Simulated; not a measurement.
# An interface of PbSe on SnSe

The task, for SnSe: relax bulk PbSe, strain PbSe to the base's plane, then build the interface, and read its line-up and energy.

Program: an electronic-structure code. Level of theory: DFT PBEsol, scalar-relativistic, plane waves, PAW. These are calculated values, not measurements.

1 further run of the same task is left out (set aside as unsound or not needed).

**What was measured.**

A printed reference work, data compilation reports, for a bulk crystal of PbSe at 300 K: lattice constant a 6.1243 Å.

The results are compared with them further down.

## 1. Starting point

The structure is cubic, space group Fm-3m (No. 225). The conventional cell has a = 5.946 Å, b = 5.946 Å, c = 5.946 Å, α = 90.00°, β = 90.00°, γ = 90.00°. Sn (site symmetry m-3m) has 6 Se at 2.97 Å as nearest neighbours. Se (site symmetry m-3m) is surrounded by 6 Sn at 2.97 Å.

Structure file:

```cif
data_structure
_symmetry_space_group_name_H-M 'Fm-3m'
_symmetry_Int_Tables_number 225
_cell_length_a 5.9455
_cell_length_b 5.9455
_cell_length_c 5.9455
_cell_angle_alpha 90.000
_cell_angle_beta 90.000
_cell_angle_gamma 90.000
_cell_volume 210.17
loop_
_atom_site_label
_atom_site_type_symbol
_atom_site_symmetry_multiplicity
_atom_site_Wyckoff_symbol
_atom_site_fract_x
_atom_site_fract_y
_atom_site_fract_z
_atom_site_occupancy
Sn1 Sn 4 a 0.00000 0.00000 0.00000 1
Se1 Se 4 b 0.50000 0.00000 0.00000 1
```

This cell was relaxed beforehand with the same method: volume 26.27 Å³/atom, gap on the mesh 0.75 eV.

## 2. The film's bulk: PbSe

The structure is cubic, space group Fm-3m (No. 225). The conventional cell has a = 6.124 Å, b = 6.124 Å, c = 6.124 Å, α = 90.00°, β = 90.00°, γ = 90.00°. Pb (site symmetry m-3m) is surrounded by 6 Se at 3.06 Å. Around Se (site symmetry m-3m) lie 6 Pb at 3.06 Å.

## 3. Quick check of gap, pressure and forces (PbSe)

File input.yaml:

```yaml
crystal:
  lattice:
    - [0.0, -3.06215, -3.06215]
    - [3.06215, 0.0, -3.06215]
    - [3.06215, -3.06215, 0.0]
  atoms:
    - { symbol: Pb, position: [0.0, 0.0, 0.0] }
    - { symbol: Se, position: [0.5, 0.5, 0.5] }
basis:
  ecutwfc: 420
kpoints:
  mp_grid: { grid: [6, 6, 6] }
hamiltonian:
  xc: pbesol
scf:
  occupations: { method: gaussian, width: 0.1 }
output:
  forces: true
  stress: true
  eigenvalues: true
```

Log, shortened:

```text
Warning: RAYON_NUM_THREADS=1 ignored (pool sized by the plan → 1); use --threads N
[...]
Pseudopotentials: kind: paw
Pseudopotential: Pb, paw, valence charge 14, recommended cutoff 420 eV (normal), Pb.paw
Pseudopotential: Se, paw, valence charge 16, recommended cutoff 420 eV (normal), Se.paw
Functional definition: PBEsol
[...]
Crystal: 2 atoms, lattice volume = 57.426 Å³
Basis set: ecut = 420 eV, 1139 PW (Γ), exchange–correlation on 60×60×60 points (8 copies of the dense FFT grid, shifted against one another)
Bands: 19, of which v1, the nominal top of the filled ones, is band 15 counted from 1 (14 counted from 0)
Symmetry: 48 space group operations
Space group: Fm-3m (ITA 225), of the structure as read, at distance tolerance 3.9e-5 Å
[...]
SCF converged after 6 iterations
Free energy (F): -17180.218393 eV
[...]
E sigma→0 (E₀):  -17180.218032 eV
Entropy (-TS):   -0.000721 eV (-0.360 meV/atom)
Fermi energy:    8.944938 eV
[...]
--- Forces (eV/Å), atoms counted from 1 ---
  atom   1  Pb    -0.00000000     0.00000000    -0.00000000
  atom   2  Se     0.00000000     0.00000000    -0.00000000
[...]
--- Stress (GPa, compression-positive) ---
       -0.632684      -0.000000       0.000000
        0.000000      -0.632684      -0.000000
       -0.000000      -0.000000      -0.632684
  P = ⅓ Tr σ = -0.6327 GPa (-6.327 kbar)
--- Band table (eV; the first three rows and the last of 16) ---
  k-point 0: bands = ["-38.4434", "-38.4434", "-38.4411", "-38.4411", "-38.4411", "-7.9132", "-7.9132", "-7.9132", "-7.9123", "-7.9123", "-4.7571", "2.5151", "6.9743", "6.9743", "6.9743", "13.5195", "13.5195", "13.5195", "15.3006"]
[...]
```

It took 1.1 s on 1 thread of an Arm CPU, shared host; peak memory 0.3 GiB.

From the probe: pressure -0.6 GPa, largest force 0.00 eV/Å, gap on this mesh 0.21 eV. By this gap the next run takes a mesh of 10×10×10 and a smearing of 0.01 eV.

## 4. Full relaxation (PbSe)

input.yaml: that of step 3 with these lines changed.

```diff
@@ -11,3 +11,3 @@
 kpoints:
-  mp_grid: { grid: [6, 6, 6] }
+  mp_grid: { grid: [10, 10, 10] }
 hamiltonian:
@@ -15,3 +15,3 @@
 scf:
-  occupations: { method: gaussian, width: 0.1 }
+  occupations: { method: gaussian, width: 0.01 }
 output:
@@ -20 +20,6 @@
   eigenvalues: true
+relax:
+  adjacent_minimum: "off"
+  f_tol: 0.005
+  max_steps: 80
+  cell: { stress_tol: 0.05 }
```

Log, shortened:

```text
Warning: RAYON_NUM_THREADS=1 ignored (pool sized by the plan → 1); use --threads N
[...]
[... 4 set-up lines as earlier in the session ...]
[...]
Crystal: 2 atoms, lattice volume = 57.426 Å³
[...]
  cell:  # Å, volume = 56.8333 Å³
    - [-1.0190925234283882e-34, -3.051577452446698, -3.051577452446698]
    - [3.051577452446698, -2.2929174148030154e-34, -3.051577452446698]
    - [3.051577452446698, -3.051577452446698, -7.64287688085068e-35]
  atoms:
    - { symbol: Pb, position: [-1.1260443682756175e-37, 1.228412038123919e-37, 1.8426180571969226e-37] }
    - { symbol: Se, position: [0.49999999999999994, 0.49999999999999994, 0.49999999999999994] }
```

Wall time 9.5 s (1 thread of an Arm CPU, shared host); peak memory 0.36 GiB.

The steps of the relaxation:

| step | energy from step 1 (eV/cell) | largest force component (eV/Å) | pressure (GPa) | volume (Å³) |
| --- | --- | --- | --- | --- |
| 1 | 0.0000 | 0.0000 | -0.55 | 57.43 |
| 2 | -0.0009 | 0.0000 | 0.28 | 56.54 |
| 3 | -0.0011 | 0.0000 | -0.01 | 56.83 |
| 4 | -0.0010 | 0.0000 | -0.01 | 56.83 |

Step 1 is the start. Step 4 repeats the geometry before it on a plane-wave basis chosen anew for that cell, so its energy need not be comparable with the rows above.

Lengths and angles in the start's conventional setting:

|  | before | after | change |
| --- | --- | --- | --- |
| a (Å) | 6.124 | 6.103 | -0.3 % |
| b (Å) | 6.124 | 6.103 | -0.3 % |
| c (Å) | 6.124 | 6.103 | -0.3 % |
| volume (Å³/atom) | 28.71 | 28.42 | -1.0 % |
| shortest distance (Å) | 3.062 | 3.052 | -0.3 % |
| space group (0.01 Å) | Fm-3m | Fm-3m | same |

Forces and stress were held to the start's 48 operations: a distortion of lower symmetry was not tested.


## 5. PbSe strained to the base's plane

The (100) plane of PbSe is fitted to the (100) plane of SnSe, a strain of -2.6 % along x and -2.6 % along y; the third vector and the atoms relax.

File input.yaml:

```yaml
crystal:
  lattice:
    - [4.2041099658, 0.0, 0.0]
    - [0.0, 4.2041099658, 0.0]
    - [2.1020549829, 2.1020549829, 3.1489284362]
  atoms:
    - { symbol: Pb, position: [0.0, 0.0, 0.0] }
    - { symbol: Se, position: [0.5, 0.5, 0.0] }
basis:
  ecutwfc: 420
kpoints:
  mp_grid: { grid: [8, 8, 11] }
hamiltonian:
  xc: pbesol
scf:
  occupations: { method: gaussian, width: 0.02 }
output:
  forces: true
  stress: true
  eigenvalues: true
relax:
  adjacent_minimum: "off"
  f_tol: 0.01
  max_steps: 50
  cell: { fix: [a, b, gamma], stress_tol: 0.1 }
```

Log:

```text
Warning: crystal.symmetry: narrowed to the stabiliser of the k-point mesh — unitary ops 16 → 4; excluded 12 operations that carry a point of the 8×8×11 mesh (shift [0, 0, 0]) off the mesh (the run samples exactly the mesh kpoints.mp_grid names, as under crystal.symmetry.detect: false, and its converged state has the mesh's symmetry, not the crystal's; ε∞, the Born charges and the force constants of a linear response (`dielectric:` by the response, `phonons.method: dfpt`) are averaged over those of the crystal's operations that the state keeps within a tolerance, where `mesh_tensors`, `unaveraged_element` or `gamma_mean_max_change_ev_ang2` stands beside them; a row that `dielectric.field_direction` solves alone is averaged likewise, with nothing beside; a Γ-centred mesh of equal divisions is mapped onto itself by every operation and keeps the whole group, as does a half-shifted one under kpoints.further_shifts: images)
Warning: RAYON_NUM_THREADS=1 ignored (pool sized by the plan → 1); use --threads N
Engine: dft, aarch64-unknown-linux-gnu
[... 4 set-up lines as earlier in the session ...]
  exchange = pbesol_x
  correlation = pbesol_c
Crystal: 2 atoms, lattice volume = 55.656 Å³
Basis set: ecut = 420 eV, 1095 PW (Γ), exchange–correlation on 60×60×60 points (8 copies of the dense FFT grid, shifted against one another)
Bands: 19, of which v1, the nominal top of the filled ones, is band 15 counted from 1 (14 counted from 0)
Symmetry: 4 space group operations
k-points: 201 of 704
Non-local potential: Pb, projectors of the file, l = 0: 2, l = 1: 2, l = 2: 2, l = 3: 2
Non-local potential: Se, projectors of the file, l = 0: 2, l = 1: 2, l = 2: 3, l = 3: 1
PAW form: soft (Blöchl's): semilocal exchange-correlation on the pseudo side does not see the compensation charge
PAW frozen core: Pb, regenerated for the run's functional, and the local potential with it (the file was generated under x = pbe(κ = 0.804, μ = 0.2195149727645171), c = pbe(β = 0.06672455060314922))
PAW frozen core: Se, regenerated for the run's functional, and the local potential with it (the file was generated under x = pbe(κ = 0.804, μ = 0.2195149727645171), c = pbe(β = 0.06672455060314922))
PAW one-centre angular grid: Pb, 590 points (default); XC on 64 Gauss nodes
PAW one-centre angular grid: Se, 590 points (default); XC on 64 Gauss nodes
Initial density: superposition of atomic densities (neutral atoms: chi_scale 0, normalization atom), corrected by the library's trained network
Initial wavefunctions: pseudopotential atomic-orbital guess
Functional: x = pbesol(κ = 0.804, μ = 0.12345679012345678), c = pbesol(β = 0.046)
SCF iter   1: F=—  HF=-17180.164029 eV  |F-HF|=—  |Δ(HF+E_count)|=         —  Δρ=2.42e-3  dr2=5.87e-3  ethr=1.77e-3  ⟨swp⟩=6.2  Hψ=18687  notcnv=0
preconditioner: auto → none  [insulator: Δε(μ)=0.025 eV  Ē_g=15.330 eV  σ=0.020 eV  W_gap=0.62  n_scr=14 (ndim 8)  ℏωp=22.3 eV  f_vac=0.018  D(μ)=0.22/eV (n_scr^D=0)  ε∞_Penn≈3.1]
SCF iter   2: F=—  HF=-17180.161574 eV  |F-HF|=—  |Δ(HF+E_count)|=   2.45e-3  Δρ=1.13e-3  dr2=7.76e-4  ethr=1.96e-5  ⟨swp⟩=2.3  Hψ=7302  notcnv=0
SCF iter   3: F=—  HF=-17180.161355 eV  |F-HF|=—  |Δ(HF+E_count)|=   2.19e-4  Δρ=3.68e-4  dr2=5.30e-5  ethr=2.59e-6  ⟨swp⟩=2.9  Hψ=7415  notcnv=0
SCF iter   4: F=—  HF=-17180.161364 eV  |F-HF|=—  |Δ(HF+E_count)|=   9.45e-6  Δρ=1.26e-4  dr2=4.27e-6  ethr=1.77e-7  ⟨swp⟩=2.8  Hψ=6809  notcnv=0
SCF iter   5: F=—  HF=-17180.161367 eV  |F-HF|=—  |Δ(HF+E_count)|=   2.87e-6  Δρ=2.22e-5  dr2=2.10e-7  ethr=1.42e-8  ⟨swp⟩=3.0  Hψ=6898  notcnv=0
SCF iter   6: F=-17180.161367 eV  HF=-17180.161367 eV  |F-HF|=4.34e-9  |Δ(HF+E_count)|=   1.20e-7  Δρ=3.73e-6  dr2=5.88e-9  ethr=3.33e-10  ⟨swp⟩=5.0  Hψ=17765  notcnv=0
SCF 1 converged in 6 iterations: F = -17180.161367 eV  dr2 = 5.88e-9
relax step   1: F+E_penalty+E_count = -17180.16136694 eV  Δ(F+E_penalty+E_count) = +0.000e0 eV  max|allowed force component| = 1.183e-30 eV/Å  Δτ_max = 0.0000 Å  P = +1.664 GPa  Ω = 55.656 Å³  fix = [a, b, gamma]  reactions: a +4.052, b +4.052 GPa; gamma +0.003 GPa/rad  (6 SCF iters, dr2 threshold 1.00e-7 eV, accepted)
Crystal: 2 atoms, lattice volume = 53.800 Å³
Basis set: ecut = 420 eV, 1047 PW (Γ), exchange–correlation on 60×60×60 points (8 copies of the dense FFT grid, shifted against one another)
Initial density: handed on by an earlier stage of this run
Initial wavefunctions: those handed on with the density
iter 1 solved again at ethr=4.50e-6 eV; its pass at ethr=3.10e-3 eV (dr2=1.35e-3 eV) is discarded
SCF iter   1: F=—  HF=-17180.176450 eV  |F-HF|=—  |Δ(HF+E_count)|=         —  Δρ=1.38e-3  dr2=1.57e-3  ethr=4.50e-6  ⟨swp⟩=2.3  Hψ=26636  notcnv=0
preconditioner: auto → none  [insulator: Δε(μ)=0.059 eV  Ē_g=15.453 eV  σ=0.020 eV  W_gap=0.96  n_scr=14 (ndim 8)  ℏωp=22.6 eV  f_vac=0.009  D(μ)=0.04/eV (n_scr^D=0)  ε∞_Penn≈3.1]
SCF iter   2: F=—  HF=-17180.175956 eV  |F-HF|=—  |Δ(HF+E_count)|=   4.94e-4  Δρ=5.74e-4  dr2=2.41e-4  ethr=4.50e-6  ⟨swp⟩=2.0  Hψ=4686  notcnv=0
SCF iter   3: F=—  HF=-17180.175894 eV  |F-HF|=—  |Δ(HF+E_count)|=   6.20e-5  Δρ=6.44e-5  dr2=1.79e-6  ethr=8.04e-7  ⟨swp⟩=2.0  Hψ=4870  notcnv=0
SCF iter   4: F=—  HF=-17180.175895 eV  |F-HF|=—  |Δ(HF+E_count)|=   1.61e-6  Δρ=1.51e-5  dr2=9.43e-8  ethr=5.96e-9  ⟨swp⟩=2.0  Hψ=6790  notcnv=0
iter 5 did not close the SCF: its close was put off for the readings that it lacked (scf_convergence_deferred on its scf_iter line)
SCF iter   5: F=-17180.175895 eV  HF=-17180.175895 eV  |F-HF|=1.50e-9  |Δ(HF+E_count)|=   3.99e-8  Δρ=3.86e-6  dr2=3.44e-9  ethr=3.14e-10  ⟨swp⟩=2.0  Hψ=6834  notcnv=0
SCF iter   6: F=-17180.175895 eV  HF=-17180.175895 eV  |F-HF|=1.82e-11  |Δ(HF+E_count)|=   2.26e-9  Δρ=6.73e-7  dr2=1.57e-10  ethr=1.15e-11  ⟨swp⟩=1.8  Hψ=11688  notcnv=0
SCF 2 converged in 6 iterations: F = -17180.175895 eV  dr2 = 1.57e-10
relax step   2: F+E_penalty+E_count = -17180.17589513 eV  Δ(F+E_penalty+E_count) = -1.453e-2 eV  max|allowed force component| = 1.578e-30 eV/Å  Δτ_max = 0.0000 Å  P = +3.357 GPa  Ω = 53.800 Å³  energy of the carried Pulay correction = +2.117e-4 eV  fix = [a, b, gamma]  reactions: a +4.556, b +4.556 GPa; gamma +0.006 GPa/rad  (6 SCF iters, dr2 threshold 2.00e-7 eV, accepted)
Crystal: 2 atoms, lattice volume = 54.238 Å³
Basis set: ecut = 420 eV, 1055 PW (Γ), exchange–correlation on 60×60×60 points (8 copies of the dense FFT grid, shifted against one another)
iter 1 solved again at ethr=2.77e-7 eV; its pass at ethr=3.10e-3 eV (dr2=8.30e-5 eV) is discarded
SCF iter   1: F=—  HF=-17180.176912 eV  |F-HF|=—  |Δ(HF+E_count)|=         —  Δρ=3.34e-4  dr2=9.16e-5  ethr=2.77e-7  ⟨swp⟩=3.0  Hψ=26007  notcnv=0
preconditioner: auto → none  [insulator: Δε(μ)=0.031 eV  Ē_g=15.418 eV  σ=0.020 eV  W_gap=0.72  n_scr=14 (ndim 8)  ℏωp=22.5 eV  f_vac=0.014  D(μ)=0.18/eV (n_scr^D=0)  ε∞_Penn≈3.1]
SCF iter   2: F=—  HF=-17180.176883 eV  |F-HF|=—  |Δ(HF+E_count)|=   2.83e-5  Δρ=1.43e-4  dr2=1.35e-5  ethr=2.77e-7  ⟨swp⟩=2.0  Hψ=4651  notcnv=0
SCF iter   3: F=—  HF=-17180.176881 eV  |F-HF|=—  |Δ(HF+E_count)|=   1.92e-6  Δρ=5.70e-5  dr2=3.04e-6  ethr=4.49e-8  ⟨swp⟩=2.7  Hψ=6493  notcnv=0
SCF iter   4: F=-17180.176881 eV  HF=-17180.176881 eV  |F-HF|=2.08e-8  |Δ(HF+E_count)|=   9.25e-7  Δρ=1.19e-5  dr2=6.49e-8  ethr=6.67e-10  ⟨swp⟩=3.9  Hψ=19470  notcnv=0
SCF 3 converged in 4 iterations: F = -17180.176881 eV  dr2 = 6.49e-8
relax step   3: F+E_penalty+E_count = -17180.17688055 eV  Δ(F+E_penalty+E_count) = -9.854e-4 eV  max|allowed force component| = 3.155e-30 eV/Å  Δτ_max = 0.0000 Å  P = +2.895 GPa  Ω = 54.238 Å³  energy of the carried Pulay correction = +1.607e-4 eV  fix = [a, b, gamma]  reactions: a +4.433, b +4.433 GPa; gamma +0.005 GPa/rad  (4 SCF iters, dr2 threshold 2.00e-7 eV, accepted)
Crystal: 2 atoms, lattice volume = 54.169 Å³
iter 1 solved again at ethr=1.06e-8 eV; its pass at ethr=3.10e-3 eV (dr2=3.17e-6 eV) is discarded
SCF iter   1: F=—  HF=-17180.176930 eV  |F-HF|=—  |Δ(HF+E_count)|=         —  Δρ=5.13e-5  dr2=2.37e-6  ethr=1.06e-8  ⟨swp⟩=3.0  Hψ=24514  notcnv=0
preconditioner: auto → none  [insulator: Δε(μ)=0.036 eV  Ē_g=15.424 eV  σ=0.020 eV  W_gap=0.79  n_scr=14 (ndim 8)  ℏωp=22.6 eV  f_vac=0.013  D(μ)=0.14/eV (n_scr^D=0)  ε∞_Penn≈3.1]
SCF iter   2: F=—  HF=-17180.176929 eV  |F-HF|=—  |Δ(HF+E_count)|=   8.88e-7  Δρ=2.10e-5  dr2=3.11e-7  ethr=7.91e-9  ⟨swp⟩=2.0  Hψ=4684  notcnv=0
SCF iter   3: F=-17180.176929 eV  HF=-17180.176929 eV  |F-HF|=5.28e-8  |Δ(HF+E_count)|=   9.51e-8  Δρ=7.43e-6  dr2=5.66e-8  ethr=2.68e-10  ⟨swp⟩=6.3  Hψ=18137  notcnv=0
SCF 4 converged in 3 iterations: F = -17180.176929 eV  dr2 = 5.66e-8
relax step   4: F+E_penalty+E_count = -17180.17692872 eV  Δ(F+E_penalty+E_count) = -4.818e-5 eV  max|allowed force component| = 7.889e-31 eV/Å  Δτ_max = 0.0000 Å  P = +2.965 GPa  Ω = 54.169 Å³  energy of the carried Pulay correction = +1.687e-4 eV  fix = [a, b, gamma]  reactions: a +4.452, b +4.452 GPa; gamma +0.006 GPa/rad  (3 SCF iters, dr2 threshold 8.05e-8 eV, accepted)
Initial wavefunctions: pseudopotential atomic-orbital guess (no wavefunctions were taken with the density)
iter 1 solved again at ethr=6.76e-8 eV; its pass at ethr=3.10e-3 eV (dr2=2.03e-5 eV) is discarded
SCF iter   1: F=—  HF=-17180.176767 eV  |F-HF|=—  |Δ(HF+E_count)|=         —  Δρ=3.69e-5  dr2=1.93e-7  ethr=6.76e-8  ⟨swp⟩=3.0  Hψ=29697  notcnv=0
preconditioner: auto → none  [insulator: Δε(μ)=0.035 eV  Ē_g=15.424 eV  σ=0.020 eV  W_gap=0.79  n_scr=14 (ndim 8)  ℏωp=22.6 eV  f_vac=0.012  D(μ)=0.15/eV (n_scr^D=0)  ε∞_Penn≈3.1]
SCF iter   2: F=—  HF=-17180.176768 eV  |F-HF|=—  |Δ(HF+E_count)|=   1.25e-6  Δρ=1.70e-5  dr2=3.06e-8  ethr=6.44e-10  ⟨swp⟩=2.1  Hψ=6169  notcnv=0
SCF iter   3: F=—  HF=-17180.176768 eV  |F-HF|=—  |Δ(HF+E_count)|=   2.73e-8  Δρ=6.23e-6  dr2=7.96e-9  ethr=1.02e-10  ⟨swp⟩=2.7  Hψ=6089  notcnv=0
SCF iter   4: F=—  HF=-17180.176768 eV  |F-HF|=—  |Δ(HF+E_count)|=   2.22e-9  Δρ=1.27e-6  dr2=2.62e-10  ethr=2.65e-11  ⟨swp⟩=2.4  Hψ=5564  notcnv=0
SCF iter   5: F=-17180.176768 eV  HF=-17180.176768 eV  |F-HF|=1.46e-11  |Δ(HF+E_count)|=  1.89e-10  Δρ=2.15e-7  dr2=8.93e-12  ethr=1.00e-12  ⟨swp⟩=5.1  Hψ=15207  notcnv=0
SCF 5 converged in 5 iterations: F = -17180.176768 eV  dr2 = 8.93e-12
relax step   5: F+E_penalty+E_count = -17180.17676786 eV  Δ(F+E_penalty+E_count) = +1.609e-4 eV  max|allowed force component| = 7.889e-31 eV/Å  Δτ_max = 0.0000 Å  P = +2.964 GPa  Ω = 54.169 Å³  fix = [a, b, gamma]  reactions: a +4.452, b +4.452 GPa; gamma +0.006 GPa/rad  stress off target by 1.00e-2 GPa on what of the cell is left free  SCF on the basis re-selected at this cell (its energy is not comparable with the rows above)  (5 SCF iters)
basis re-selected at this cell: Δ(F+E_penalty+E_count) = +1.609e-4 eV, ΔP = -0.001 GPa vs the last step (what re-selecting the basis moved, of the pressure what is left beyond the Pulay correction that the steps carried, after the strain that the cell walked since its last selection, with what the two solves' SCF thresholds leave and, on support functions, any second-order correction that the steps lacked; it is no measure of the basis error at this ecutwfc). This SCF's stress stands 1.00e-2 GPa from its target on what of the cell is left free (relax.cell.stress_tol is 1.00e-1 GPa) and its largest allowed force component is 7.89e-31 eV/Å (relax.f_tol is 1.00e-2 eV/Å): within both
SCF converged after 5 iterations
Free energy (F): -17180.176768 eV
Harris-Foulkes:  -17180.176768 eV  (|F-HF|=1.46e-11)
Internal energy: -17180.176739 eV  (E = F + TS)
E sigma→0 (E₀):  -17180.176753 eV
Entropy (-TS):   -0.000029 eV (-0.015 meV/atom)
Fermi energy:    9.886390 eV
--- Per-component energies (eV) ---
  E_band       = -407.435969
  E_kinetic    = 407.817646
  E_local      = -3441.393144  (includes V_loc(G=0)·N_el)
  E_nonlocal   = -240.726241
  E_hartree    = 1606.668147
  E_xc         = -323.704458
  E_vxc        = -232.441035  (∫ρ·V_xc dr)
  E_paw        = -12121.467357  (= ΣΔE_a)
  E_vpaw       = -114.028844  (= ΣTr[D̂ρ^β])
  E_aug_tail   = -0.000603  (compensation charges beyond the density's cutoff)
  E_ewald      = -3068.441295
  E_core_change = 1.070567  (= ΣΔE_core)
  E_smearing   = -0.000029  (= −TS)
  E_closure    = 0.000000  (closes the sum)
  Σ components = -17180.176768   (vs F -17180.176768, Δ=0.00e0)
--- Forces (eV/Å), atoms counted from 1 ---
  atom   1  Pb     0.00000000     0.00000000     0.00000000
  atom   2  Se    -0.00000000    -0.00000000     0.00000000
  max |Σ_I F_I| component: 1.58e-30 eV/Å
--- Stress (GPa, compression-positive) ---
        4.451589      -0.005593       0.001117
       -0.005593       4.451589       0.001117
        0.001117       0.001117      -0.009973
  P = ⅓ Tr σ = 2.9644 GPa (29.644 kbar)
--- Band table (eV; the first three rows and the last of 201) ---
  k-point 0: bands = ["-37.6975", "-37.6957", "-37.6944", "-37.6934", "-37.6934", "-7.0565", "-7.0461", "-7.0460", "-7.0431", "-7.0413", "-4.2944", "3.5991", "7.5885", "7.5886", "7.8620", "14.1516", "14.8780", "14.8780", "16.0327"]
  k-point 1: bands = ["-37.6975", "-37.6957", "-37.6944", "-37.6934", "-37.6933", "-7.0647", "-7.0449", "-7.0420", "-7.0419", "-7.0396", "-4.2039", "3.3271", "7.4674", "7.4675", "8.3057", "12.8135", "14.7236", "14.7237", "15.4265"]
  k-point 2: bands = ["-37.6975", "-37.6957", "-37.6944", "-37.6933", "-37.6933", "-7.0919", "-7.0495", "-7.0352", "-7.0309", "-7.0309", "-3.9374", "2.8143", "7.1570", "7.1571", "8.6742", "11.5494", "14.5960", "14.6952", "14.6952"]
  k-point 200: bands = ["-37.6976", "-37.6956", "-37.6942", "-37.6934", "-37.6932", "-7.2284", "-7.0696", "-7.0270", "-6.9958", "-6.9766", "-2.5444", "2.2118", "4.3131", "5.9670", "6.4985", "13.1973", "14.8911", "16.0031", "16.1356"]
--- Relaxed structure (4 steps of the walk, 4 accepted, 1 SCFs on fresh bases) ---
  F+E_penalty+E_count = -17180.17676786 eV   max|allowed force component| = 7.889e-31 eV/Å   (the final SCF, on the basis selected at the relaxed cell)
  cell:  # Å, volume = 54.1686 Å³
    - [4.204109918708994, -4.7091005242687155e-8, 0.0006292467896120843]
    - [-4.7091005242687155e-8, 4.204109918708994, 0.0006292467896120843]
    - [2.1025262491488728, 2.1025262491488728, 3.0654115920710496]
  atoms:
    - { symbol: Pb, position: [-3.984385431276437e-38, -1.6776359710637632e-38, 0.0] }
    - { symbol: Se, position: [0.5000000000000001, 0.5000000000000001, -2.710505431213761e-20] }
```

Run time: 47 s. Hardware: 1 thread of an Arm CPU, shared host; peak memory 0.47 GiB.

Step by step:

```
step  E - E(step 1) (eV/cell)  largest force component (eV/Å)  pressure (GPa)  volume (Å³)
   1                   0.0000                          0.0000            1.66        55.66
   2                  -0.0145                          0.0000            3.36        53.80
   3                  -0.0155                          0.0000            2.90        54.24
   4                  -0.0156                          0.0000            2.97        54.17
   5                  -0.0154                          0.0000            2.96        54.17
```

Step 1 is the start. Step 5 repeats the geometry before it on a plane-wave basis chosen anew for that cell, so its energy need not be comparable with the rows above.

Lengths and angles in the start's conventional setting:

|  | before | after | change |
| --- | --- | --- | --- |
| a (Å) | 4.204 | 4.204 | 0.0 % |
| b (Å) | 4.204 | 4.204 | 0.0 % |
| c (Å) | 6.298 | 6.130 | -2.7 % |
| α (°) | 90.00 | 89.98 | 0.0 % |
| β (°) | 90.00 | 89.98 | 0.0 % |
| volume (Å³/atom) | 27.83 | 27.08 | -2.7 % |
| shortest distance (Å) | 2.973 | 2.973 | 0.0 % |
| space group (0.01 Å) | I4/mmm | I4/mmm | same |

The pressure that remains comes from the held plane.

[end of part 1 of 2]

Hardware used for the timed runs behind this: 1 to 4 threads of Intel Xeon 6975P-C (Granite Rapids), where recorded. Some machines were shared with other jobs. The program was a development build.
